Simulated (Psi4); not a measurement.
**S2 (sulfur dimer): UB3LYP/6-31G(d) (spherical functions)**

What is the vertical ionisation energy of S2 (sulfur dimer) at UB3LYP/6-31G* (spherical functions)? 

The results are computed with Psi4 1.11.

3 further runs of the same task are left out: 1 that didn't finish, 2 set aside as unsound or not needed.

**Experimental background.**

Reference works put the equilibrium bond length of gaseous S₂ at 1.889 Å [7] and, rounded, 1.89 Å [8]. The harmonic stretching constant is 725.68 cm⁻¹ for ³²S₂ [7], with 725.6 cm⁻¹ also tabulated [8]; both are harmonic constants, not observed fundamentals. For dissociation into two sulfur atoms, compilations give 102.6 kcal/mol at 298 K [4], a figure that recurs as the S–S bond energy [5], and a D₀ of 4.38 eV [6]. D₀ is counted from the lowest vibrational level to ground-state atoms. A well depth calculated without spin-orbit coupling should therefore exceed it by about 0.09 eV, half from zero-point energy and half from the spin-orbit splitting of the atoms. The compiled enthalpy of formation of the gas is 30.80 ± 0.2 kcal/mol at 0 K [1] and 31.02 kcal/mol at 298.15 K, the latter relative to rhombic sulfur [2]; a third table has 129.03 kJ/mol [3], which falls between them. These enthalpies involve the solid element as well as the molecule, so the dissociation energy is the more direct comparison for a molecular calculation.

The first ionisation energy is compiled as 9.36 eV [9] and 9.4 eV [8], while a photoelectron value of 9.38 eV is quoted from earlier work [10]. The compiled electron affinity is 1.66 eV [11]. Double ionisation was measured by electron-ion coincidence spectroscopy on an effusive vapour from heated HgS, with ion selection used to exclude mercury contamination [10]. Spectra taken at photon energies of 40.81 and 90 eV were very similar and place vertical double ionisation at 27.3 ± 0.8 eV, leading to the ¹Σg⁺ state formed by removing the two outermost πg electrons [10]. By comparison with calculations, the next two dication states were assigned as 1 ³Σu⁺, a weak shoulder with an energy of 28.8 ± 0.8 eV, and 1 ³Δu, a stronger peak near 30.0 ± 0.8 eV [10]. In the charge-separated channel, which yields S⁺ + S⁺, the most prominent feature lies at 30.9 ± 0.8 eV and was identified as 1 ³Πg [10]. The error ranges of neighbouring dication states overlap.

Sources

[1] a printed reference work, on enthalpies of formation of small gas molecules
[2] a printed reference work, on heats and free energies of formation of compounds
[3] a printed reference work, on thermochemical and exergy tables of inorganic chemicals
[4] a printed reference work, on bond dissociation energies of gaseous molecules
[5] a printed reference work, on lone pairs, electronegativity and diatomic bond energies
[6] a printed reference work, on spectroscopic constants of diatomic molecules
[7] a printed reference work, on spectroscopic constants of diatomic molecules
[8] a printed reference work, on atomic polarizabilities and spectroscopic constants of diatomic molecules
[9] a printed reference work, on ionic radii, ionisation potentials and electron affinities
[10] "An experimental and theoretical characterization of the electronic structure of doubly ionised disulfur" (2022, doi:10.1038/s41598-022-16327-8)
[11] a printed reference work, on molecular dipole moments, polarizabilities and electron affinities

The runs below aren't set against these values.

**1. The structure to begin with**

The species is S2 (2 atoms), meant as a triplet with charge 0. SMILES: `S=S`. The bond length is the measured one.

Bond lengths: S1–S2 1.889 Å.

**2. The energy at UB3LYP/6-31G(d) (spherical functions)**

input.json reads:

```json
{
 "schema_name": "qcschema_input",
 "schema_version": 1,
 "molecule": {
  "schema_name": "qcschema_molecule",
  "schema_version": 2,
  "symbols": ["S", "S"],
  "geometry": [0.0, 0.0, 0.0, 0.0, 0.0, 3.57007059],
  "molecular_charge": 0,
  "molecular_multiplicity": 3,
  "fix_symmetry": "c1"
 },
 "driver": "energy",
 "model": {
  "method": "b3lyp",
  "basis": "6-31G*"
 },
 "keywords": {
  "reference": "uks",
  "puream": true,
  "e_convergence": 1e-09,
  "d_convergence": 1e-08,
  "scf_type": "pk",
  "dft_radial_points": 99,
  "dft_spherical_points": 590,
  "maxiter": 100,
  "scf_properties": ["QUADRUPOLE", "MULLIKEN_CHARGES", "DIPOLE"]
 }
}
```

Started as:

```bash
psi4 --qcschema input.json -n 1 --memory 1600MB
```

stdout:

```text
[...]
  Running in c1 symmetry.
[...]
  Nuclear repulsion =   71.707265597793125
[...]
  Multiplicity = 3
[...]
  Nalpha       = 17
  Nbeta        = 15
[...]
    Number of basis functions: 36
[...]
   @UKS iter   1:  -796.33566727120160   -1.35618e-01   4.56862e-03 ADIIS/DIIS
[...]
   @UKS iter   8:  -796.35610235537774   -1.18234e-11   5.79127e-09 DIIS
[...]
   @S^2 Observed:                2.004693046E+00
[...]
    Orbital Energies [Eh]
    ---------------------
    Alpha Occupied:
       1A    -88.912327     2A    -88.912268     3A     -7.990401
       4A     -7.990359     5A     -5.951891     6A     -5.951136
       7A     -5.951085     8A     -5.951085     9A     -5.951072
      10A     -5.951072    11A     -0.854803    12A     -0.635354
      13A     -0.405899    14A     -0.384910    15A     -0.384910
      16A     -0.248920    17A     -0.248920
    Alpha Virtual:
      18A     -0.008059    19A      0.212126    20A      0.275912
      21A      0.323206    22A      0.323206    23A      0.327657
      24A      0.371741    25A      0.371741    26A      0.481337
[...]
  @UKS Final Energy:  -796.35610235537774
   => Energetics <=
    Nuclear Repulsion Energy =             71.7072655977931248
    One-Electron Energy =               -1242.1235734326994589
    Two-Electron Energy =                 415.4536334387042871
    DFT Exchange-Correlation Energy =     -41.3934279591757317
    Empirical Dispersion Energy =           0.0000000000000000
    VV10 Nonlocal Energy =                  0.0000000000000000
    Total Energy =                       -796.3561023553777432
[...]
 Multipole Moments:
 ------------------------------------------------------------------------------------
     Multipole            Electronic (a.u.)      Nuclear  (a.u.)        Total (a.u.)
 ------------------------------------------------------------------------------------
 L = 1.  Multiply by 2.5417464519 to convert [e a0] to [Debye]
 Dipole X            :         -0.0000000            0.0000000           -0.0000000
 Dipole Y            :         -0.0000000            0.0000000           -0.0000000
 Dipole Z            :          0.0000000            0.0000000            0.0000000
 Magnitude           :                                                    0.0000000
 L = 2.  Multiply by 1.3450342976 to convert [e a0^2] to [Debye ang]
 Quadrupole XX       :        -19.1169893            0.0000000          -19.1169893
 Quadrupole XY       :          0.0000000            0.0000000            0.0000000
[...]
  Mulliken Charges: (a.u.)
   Center  Symbol    Alpha    Beta     Spin     Total
       1     S     8.50000  7.50000  1.00000 -0.00000
       2     S     8.50000  7.50000  1.00000  0.00000
   Total alpha = 17.00000, Total beta = 15.00000, Total charge = -0.00000
[...]
```

The result, in JSON:

```text
{
 "driver": "energy",
 "model": {
  "method": "b3lyp",
  "basis": "6-31G*"
 },
 "success": true,
 "return_result": -796.3561023553777,
 "properties": {
  "calcinfo_nbasis": 36,
  "calcinfo_nmo": 36,
  "calcinfo_nalpha": 17,
  "calcinfo_nbeta": 15,
  "calcinfo_natom": 2,
  "nuclear_repulsion_energy": 71.70726559779312,
  "return_energy": -796.3561023553777,
  "scf_one_electron_energy": -1242.1235734326995,
  "scf_two_electron_energy": 415.4536334387043,
  "scf_xc_energy": -41.39342795917573,
  "scf_dipole_moment": [-7.106693476379739e-15, -1.840968668641845e-14, 2.0574308923215767e-10],
  "scf_total_energy": -796.3561023553777,
  "scf_iterations": 8
 }
}
```

Wall time 6 s (1 thread of Intel Xeon Platinum 8175M at 2.50GHz (Skylake/Cascade Lake), shared host); peak memory 0.3 GiB.

**3. The doublet cation: energy and gradient at UB3LYP/6-31G(d) (spherical functions)**

job.json reads:

```json
{
  "schema_name": "qcschema_input",
  "schema_version": 1,
  "molecule": {
    "schema_name": "qcschema_molecule",
    "schema_version": 2,
    "symbols": ["S", "S"],
    "geometry": [0.0, 0.0, 0.0, 0.0, 0.0, 3.57007059],
    "molecular_charge": 1,
    "molecular_multiplicity": 2,
    "fix_symmetry": "c1",
    "fix_com": true,
    "fix_orientation": true
  },
  "driver": "gradient",
  "model": {
    "method": "b3lyp",
    "basis": "6-31G*"
  },
  "keywords": {
    "reference": "uks",
    "puream": true,
    "e_convergence": 1e-09,
    "d_convergence": 1e-08,
    "scf_type": "pk",
    "dft_radial_points": 99,
    "dft_spherical_points": 590,
    "maxiter": 100
  }
}
```

Started as:

```bash
psi4 --qcschema job.json -n 1 --memory 1600MB
```

stdout:

```text
[...]
  Running in c1 symmetry.
[...]
  Nuclear repulsion =   71.707265597793125
[...]
  Multiplicity = 2
[...]
  Nalpha       = 16
  Nbeta        = 15
[...]
    Number of basis functions: 36
[...]
   @UKS iter   1:  -795.99787028106198    2.02179e-01   1.73332e-03 DIIS/ADIIS
[...]
   @UKS iter   8:  -796.00011635635576   -7.16227e-12   3.17666e-09 DIIS
[...]
   @S^2 Observed:                7.524406123E-01
[...]
    Orbital Energies [Eh]
    ---------------------
    Alpha Occupied:
       1A    -89.244498     2A    -89.244439     3A     -8.316422
       4A     -8.316356     5A     -6.278635     6A     -6.278617
       7A     -6.276925     8A     -6.276168     9A     -6.275493
      10A     -6.275477    11A     -1.150103    12A     -0.918889
      13A     -0.691059    14A     -0.666817    15A     -0.652823
      16A     -0.529110
    Alpha Virtual:
      17A     -0.463559    18A     -0.276578    19A     -0.050467
      20A      0.044325    21A      0.080336    22A      0.083108
      23A      0.085513    24A      0.137010    25A      0.138285
[...]
  @UKS Final Energy:  -796.00011635635576
   => Energetics <=
    Nuclear Repulsion Energy =             71.7072655977931248
    One-Electron Energy =               -1232.0799246550875523
    Two-Electron Energy =                 405.4793554520826433
    DFT Exchange-Correlation Energy =     -41.1068127511440053
    Empirical Dispersion Energy =           0.0000000000000000
    VV10 Nonlocal Energy =                  0.0000000000000000
    Total Energy =                       -796.0001163563557611
[...]
 Multipole Moments:
 ------------------------------------------------------------------------------------
     Multipole            Electronic (a.u.)      Nuclear  (a.u.)        Total (a.u.)
 ------------------------------------------------------------------------------------
 L = 1.  Multiply by 2.5417464519 to convert [e a0] to [Debye]
 Dipole X            :          0.0000000            0.0000000            0.0000000
 Dipole Y            :         -0.0000000            0.0000000           -0.0000000
 Dipole Z            :        -55.3360941           57.1211294            1.7850353
 Magnitude           :                                                    1.7850353
[...]
  -Total Gradient:
     Atom            X                  Y                   Z
    ------   -----------------  -----------------  -----------------
       1       -0.000000000000     0.000000000000    -0.030801877906
       2       -0.000000000000     0.000000000000     0.030801877890
[...]
```

The result, in JSON:

```text
{
 "driver": "gradient",
 "model": {
  "method": "b3lyp",
  "basis": "6-31G*"
 },
 "success": true,
 "return_result": [-7.355113455283785e-14, 1.8898942293685805e-13, -0.030801877906012687, -2.6385846656305136e-13, 4.027061628193554e-13, 0.030801877889567286],
 "properties": {
  "calcinfo_nbasis": 36,
  "calcinfo_nmo": 36,
  "calcinfo_nalpha": 16,
  "calcinfo_nbeta": 15,
  "calcinfo_natom": 2,
  "nuclear_repulsion_energy": 71.70726559779312,
  "return_energy": -796.0001163563558,
  "return_gradient": [-7.355113455283785e-14, 1.8898942293685805e-13, -0.030801877906012687, -2.6385846656305136e-13, 4.027061628193554e-13, 0.030801877889567286],
  "scf_one_electron_energy": -1232.0799246550876,
  "scf_two_electron_energy": 405.47935545208264,
  "scf_xc_energy": -41.106812751144005,
  "scf_dipole_moment": [9.366878645395762e-15, -9.998475327619183e-15, 1.7850352993375154],
  "scf_total_energy": -796.0001163563558,
  "scf_total_gradient": [-7.355113455283785e-14, 1.8898942293685805e-13, -0.030801877906012687, -2.6385846656305136e-13, 4.027061628193554e-13, 0.030801877889567286],
  "scf_iterations": 8
 }
}
```

It took 8.1 s on 1 thread of Intel Xeon Platinum 8175M at 2.50GHz (Skylake/Cascade Lake), shared host; peak memory 0.31 GiB.

**4. What came out**

At UB3LYP/6-31G* (spherical functions):

```
                                          quantity          value
                          triplet S2: total energy  -796.35610 Eh
                         triplet S2: dipole moment         0.00 D
    triplet S2: HOMO energy (highest over α and β)       -6.77 eV
     triplet S2: LUMO energy (lowest over α and β)       -3.85 eV
                                  triplet S2: ⟨S²⟩          2.005
                      doublet cation: total energy  -796.00012 Eh
doublet cation: HOMO energy (highest over α and β)      -14.40 eV
 doublet cation: LUMO energy (lowest over α and β)      -12.61 eV
                              doublet cation: ⟨S²⟩          0.752
          doublet cation: largest force on an atom     1.584 eV/Å
vertical ionisation energy (to the doublet cation)       9.687 eV
```

**Reading.** Removing an electron at fixed nuclei costs 9.69 eV (223 kcal/mol).
